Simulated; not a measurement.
# CH3F: geometry and frequencies at several levels

Wanted for CH3F: geometry and frequencies at several levels.

Method: the levels named in each step.

**The experiment to reproduce.**

The species is fluoromethane, a symmetric top of C₃ᵥ symmetry, and most of the values are compiled ones from reference works. The compiled geometry has a C–F bond of 1.383 Å, a C–H bond of 1.100 Å and an H–C–H angle of 110.6° [6]; a rounded C–F length of 139 pm is also tabulated [10]. Hard X-ray diffraction on the fluid near and above its critical point gave a C–F distance of 1.416 ± 0.008 Å, independent of density [9]. This distance, called an equilibrium one in the source, comes from a Debye-equation fit with a separate displacement parameter [9]. It exceeds the compiled 1.383 Å by 0.033 Å, about four times its stated uncertainty, and is unusually long for this molecule, so it is a poor reference for the free-molecule geometry. The rotational constant B, perpendicular to the symmetry axis, is 25536.12 MHz [8]. An older microwave value of 0.851204 cm⁻¹ [7] is about 0.07% lower on conversion; the former is preferred because it matches the well-established ground-state constant.

The C–F stretch ν₃ of the isolated monomer lies at 1048.6 cm⁻¹ in the infrared [13]. An older compiled value puts the CH₃ deformation ν₂ at 1468 cm⁻¹ [14], but this figure is closer to the degenerate deformation ν₅, which lies slightly above ν₂, so the assignment is doubtful. The electric dipole moment is given as 6.19 × 10⁻³⁰ C m [1], 1.85 D [2] and 1.858 D [3], which agree to within 0.01 D. The mean static polarisability, from the dielectric constant, is 3.30 × 10⁻⁴⁰ C² m² J⁻¹ [1].

Photoelectron spectroscopy gives an adiabatic ionisation energy of 12.54 eV and a vertical one of 13.05 eV for the 2e orbital [4]; another compilation has 12.47 eV for the first ionisation energy [5]. The vertical value is the one to set beside a calculation at the fixed geometry of the neutral molecule. Core-level binding energies from X-ray photoelectron spectroscopy are 293.6 ± 0.2 eV for C 1s and 692.4 ± 0.2 eV for F 1s [11]. The proton affinity is 598.9 kJ/mol [12], and the C–F bond strength, for dissociation into CH₃ and F, is 460 kJ/mol [10]. Relative to a static calculation, anharmonicity lowers the C–F stretch by roughly 20–30 cm⁻¹, zero-point energy lowers the bond strength by roughly 25 kJ/mol, and the dielectric polarisability includes a positive vibrational part beyond the electronic one.

The compiled ¹H NMR shifts of the methyl protons are 4.26 ppm [18], 4.3 ppm [17] and 4.5 ppm [16], and the geminal ²J(H–H) coupling is −9.6 Hz [15]; these are suited only to coarse comparison.

Sources

[1] a printed reference work, on molecular polarisabilities and hyperpolarisabilities of small molecules
[2] a printed reference work, on gas-phase electric dipole moments of small molecules
[3] a printed reference work, on permittivity and dipole moments of gases
[4] a printed reference work, on ionization energies of small gas-phase molecules
[5] a printed reference work, on gas-phase proton affinities and ionisation energies
[6] a printed reference work, on calculated and experimental geometries of small molecules
[7] a printed reference work, on microwave rotational spectroscopy of symmetric top molecules
[8] a printed reference work, on rotational energy levels of symmetric rotor molecules
[9] "The structure of fluid trifluoromethane and methylfluoride" (2000, arXiv:cond-mat/0006157)
[10] a printed reference work, on naming, properties and preparation of alkyl halides
[11] a printed reference work, on core-level binding energies of small gas molecules
[12] a printed reference work, on gas-phase proton affinities of small molecules
[13] a printed reference work, on infrared predissociation spectroscopy of size-selected molecular clusters
[14] a printed reference work, on photoelectron spectra of fluoromethanes and halogenated ethane
[15] a printed reference work, on geminal proton coupling constants in NMR spectroscopy
[16] a printed reference work, on proton NMR chemical shifts of organic groups
[17] a printed reference work, on proton NMR shifts, units and azeotrope tables
[18] a printed reference work, on proton NMR chemical shifts and substituent effects

Compared below:

From a printed reference work, textbook, for the gas of CH3F: rotational constant 25536.1 MHz.

NIST CCCBDB Release 22 (SRD 101), experimental dipoles reports, for the gas of CH3F: dipole moment 1.847 D.

The results are compared with them further down.

**1. Starting point**

Bond lengths: C1–F2 1.364 Å, C1–H3 1.091 Å, C1–H4 1.091 Å, C1–H5 1.091 Å. Angles: F2–C1–H3 108.1°, F2–C1–H4 108.1°, F2–C1–H5 108.1°, H3–C1–H4 110.9°, H3–C1–H5 110.8°, H4–C1–H5 110.8°.

As a file:

```xyz
5

C    -0.7195    0.1082    0.0746
F     0.6223   -0.0936   -0.0646
H    -0.9784   -0.0505    1.1221
H    -0.9408    1.1320   -0.2291
H    -1.2371   -0.6071   -0.5657
```

**2. A rough first relaxation, PBE-D4/def2-SVP**

Input file input.yaml:

```yaml
crystal:
  periodic: [false, false, false]
  atoms:
    - { symbol: C, position_ang: [-0.71953, 0.10821, 0.07465] }
    - { symbol: F, position_ang: [0.62233, -0.09358, -0.06456] }
    - { symbol: H, position_ang: [-0.97841, -0.05047, 1.12209] }
    - { symbol: H, position_ang: [-0.94078, 1.13197, -0.22912] }
    - { symbol: H, position_ang: [-1.23708, -0.60707, -0.5657] }
basis:
  gaussian: { orbitals: def2-SVP }
hamiltonian:
  xc: pbe
  dispersion: d4
relax:
  f_tol: 0.03
  max_steps: 200
```

Command:

```bash
$ dft run input.yaml --threads 4 --pin off --max-ram 10240MiB --backend cpu --events-out ev --progress --plain --runs-dir out
```

What it wrote (excerpt; [...] marks lines left out):

```text
Warning: RAYON_NUM_THREADS=4 ignored (pool sized by the plan → 4); use --threads N
[...]
Functional definition: PBE
[...]
480 factors; their error is unknown
[...]
mean field -3795.20800487 eV, -139.4713216945 hartree, gradient 2.5e-5 eV, S^2 0.000000; 0 other end points of the search recorded, 0 dependent functions left out
[...]
reference -3795.20802349 eV, -139.4713223788 hartree; 9, 9 occupied and 34, 34 virtual orbitals, 480 factors
relax step   1: F+E_penalty+E_count = -3795.23660348 eV  Δ(F+E_penalty+E_count) = +0.000e0 eV  max|allowed force component| = 9.414e-1 eV/Å  Δτ_max = 0.0000 Å  (21 SCF iters, accepted)
[...]
relax step   3: F+E_penalty+E_count = -3795.28679217 eV  Δ(F+E_penalty+E_count) = -3.003e-3 eV  max|allowed force component| = 9.676e-2 eV/Å  Δτ_max = 0.0083 Å  (24 SCF iters, accepted)
[...]
relax step   4: F+E_penalty+E_count = -3795.28695021 eV  Δ(F+E_penalty+E_count) = -1.580e-4 eV  max|allowed force component| = 2.608e-3 eV/Å  Δτ_max = 0.0012 Å  (20 SCF iters, accepted)
480 factors; their error is unknown
mean field -3795.25824894 eV, -139.4731681302 hartree, gradient 7.2e-6 eV, S^2 0.000000; 1 other end points of the search recorded, 0 dependent functions left out
[...]
reference -3795.25826738 eV, -139.4731688077 hartree; 9, 9 occupied and 34, 34 virtual orbitals, 480 factors
Total energy: -3795.28696864 eV, -139.4742235597 hartree
Atom 0 at    -0.693983     0.104320     0.071961 Å, force    -0.001728     0.000245     0.000168 eV/Å
Atom 1 at     0.660158    -0.099244    -0.068464 Å, force     0.002608    -0.000388    -0.000267 eV/Å
Atom 2 at    -0.999025    -0.048709     1.131194 Å, force    -0.000330     0.000152    -0.000482 eV/Å
Atom 3 at    -0.961137     1.141795    -0.229229 Å, force    -0.000349    -0.000448     0.000204 eV/Å
Atom 4 at    -1.259484    -0.609102    -0.568102 Å, force    -0.000201     0.000438     0.000377 eV/Å
Dipole moment:    -0.329724     0.049566     0.034192 e Å
```

Run time: 1.8 s. Hardware: 4 threads of AMD EPYC (Zen 3), shared host; peak memory 0.11 GiB.

Step by step:

| step | energy from step 1 (eV) | largest force component (eV/Å) |
| --- | --- | --- |
| 1 | 0.0000 | 0.9414 |
| 2 | -0.0472 | 0.2809 |
| 3 | -0.0502 | 0.0968 |
| 4 | -0.0503 | 0.0026 |

Step 1 is the start.

Before: Bond lengths: C1–F2 1.364 Å, C1–H3 1.091 Å, C1–H4 1.091 Å, C1–H5 1.091 Å. Angles: F2–C1–H3 108.1°, F2–C1–H4 108.1°, F2–C1–H5 108.1°, H3–C1–H4 110.9°, H3–C1–H5 110.8°, H4–C1–H5 110.8°.

After: Bond lengths: C1–F2 1.377 Å, C1–H3 1.113 Å, C1–H4 1.113 Å, C1–H5 1.113 Å. Angles: F2–C1–H3 110.3°, F2–C1–H4 110.3°, F2–C1–H5 110.3°, H3–C1–H4 108.7°, H3–C1–H5 108.7°, H4–C1–H5 108.7°.

**3. Relaxation, PBE0-D4/def2-TZVPP**

Input file input.yaml:

```yaml
crystal:
  periodic: [false, false, false]
  atoms:
    - { symbol: C, position_ang: [-0.69398291, 0.10431979, 0.07196133] }
    - { symbol: F, position_ang: [0.66015826, -0.09924368, -0.06846417] }
    - { symbol: H, position_ang: [-0.99902468, -0.04870916, 1.13119406] }
    - { symbol: H, position_ang: [-0.96113712, 1.14179511, -0.22922923] }
    - { symbol: H, position_ang: [-1.25948354, -0.60910207, -0.56810199] }
basis:
  gaussian: { orbitals: def2-TZVPP }
hamiltonian:
  xc: pbe0
  dispersion: d4
relax:
  f_tol: 0.002
  max_steps: 150
```

Command:

```bash
$ dft run input.yaml --threads 4 --pin off --max-ram 10240MiB --backend cpu --events-out ev --progress --plain --runs-dir out
```

What it wrote (excerpt; [...] marks lines left out):

```text
Warning: RAYON_NUM_THREADS=4 ignored (pool sized by the plan → 4); use --threads N
[...]
Functional definition: PBE0
[...]
513 factors; their error is unknown
[...]
mean field -3800.17629097 eV, -139.6539028410 hartree, gradient 2.4e-5 eV, S^2 0.000000; 0 other end points of the search recorded, 0 dependent functions left out
[...]
reference -3800.17631075 eV, -139.6539035682 hartree; 9, 9 occupied and 95, 95 virtual orbitals, 513 factors
relax step   1: F+E_penalty+E_count = -3800.19942855 eV  Δ(F+E_penalty+E_count) = +0.000e0 eV  max|allowed force component| = 7.745e-1 eV/Å  Δτ_max = 0.0000 Å  (25 SCF iters, accepted)
[...]
relax step   4: F+E_penalty+E_count = -3800.22576702 eV  Δ(F+E_penalty+E_count) = +4.327e-5 eV  max|allowed force component| = 1.094e-1 eV/Å  Δτ_max = 0.0035 Å  (28 SCF iters, rejected (line search))
[...]
relax step   5: F+E_penalty+E_count = -3800.22591922 eV  Δ(F+E_penalty+E_count) = -1.089e-4 eV  max|allowed force component| = 6.311e-4 eV/Å  Δτ_max = 0.0016 Å  (29 SCF iters, accepted)
513 factors; their error is unknown
[...]
mean field -3800.20285072 eV, -139.6548788941 hartree, gradient 2.5e-5 eV, S^2 0.000000; 1 other end points of the search recorded, 0 dependent functions left out
[...]
reference -3800.20287010 eV, -139.6548796062 hartree; 9, 9 occupied and 95, 95 virtual orbitals, 513 factors
Total energy: -3800.22593860 eV, -139.6557273579 hartree
Atom 0 at    -0.710474     0.106798     0.073671 Å, force     0.000355    -0.000054    -0.000037 eV/Å
Atom 1 at     0.643132    -0.096684    -0.066698 Å, force    -0.000631     0.000094     0.000065 eV/Å
Atom 2 at    -0.988744    -0.047864     1.117778 Å, force     0.000109    -0.000061     0.000222 eV/Å
Atom 3 at    -0.951312     1.128332    -0.226295 Å, force     0.000117     0.000209    -0.000087 eV/Å
Atom 4 at    -1.246072    -0.601522    -0.561096 Å, force     0.000050    -0.000188    -0.000164 eV/Å
Dipole moment:    -0.364385     0.054777     0.037788 e Å
```

Run time: 4.5 s. Hardware: 4 threads of AMD EPYC (Zen 3), shared host; peak memory 0.15 GiB.

Step by step:

```
step  energy from step 1 (eV)  largest force component (eV/Å)
   1                   0.0000                          0.7745
   2                  -0.0241                          0.3332
   3                  -0.0264                          0.0843
   4                  -0.0263                          0.1094
   5                  -0.0265                          0.0006
```

Step 1 is the start. Step 4 was tried and not accepted.

Before: Bond lengths: C1–F2 1.377 Å, C1–H3 1.113 Å, C1–H4 1.113 Å, C1–H5 1.113 Å. Angles: F2–C1–H3 110.3°, F2–C1–H4 110.3°, F2–C1–H5 110.3°, H3–C1–H4 108.7°, H3–C1–H5 108.7°, H4–C1–H5 108.7°.

After: Bond lengths: C1–F2 1.376 Å, C1–H3 1.092 Å, C1–H4 1.092 Å, C1–H5 1.092 Å. Angles: F2–C1–H3 109.1°, F2–C1–H4 109.1°, F2–C1–H5 109.1°, H3–C1–H4 109.8°, H3–C1–H5 109.8°, H4–C1–H5 109.8°.

(Part 1 of 2 ends here.)
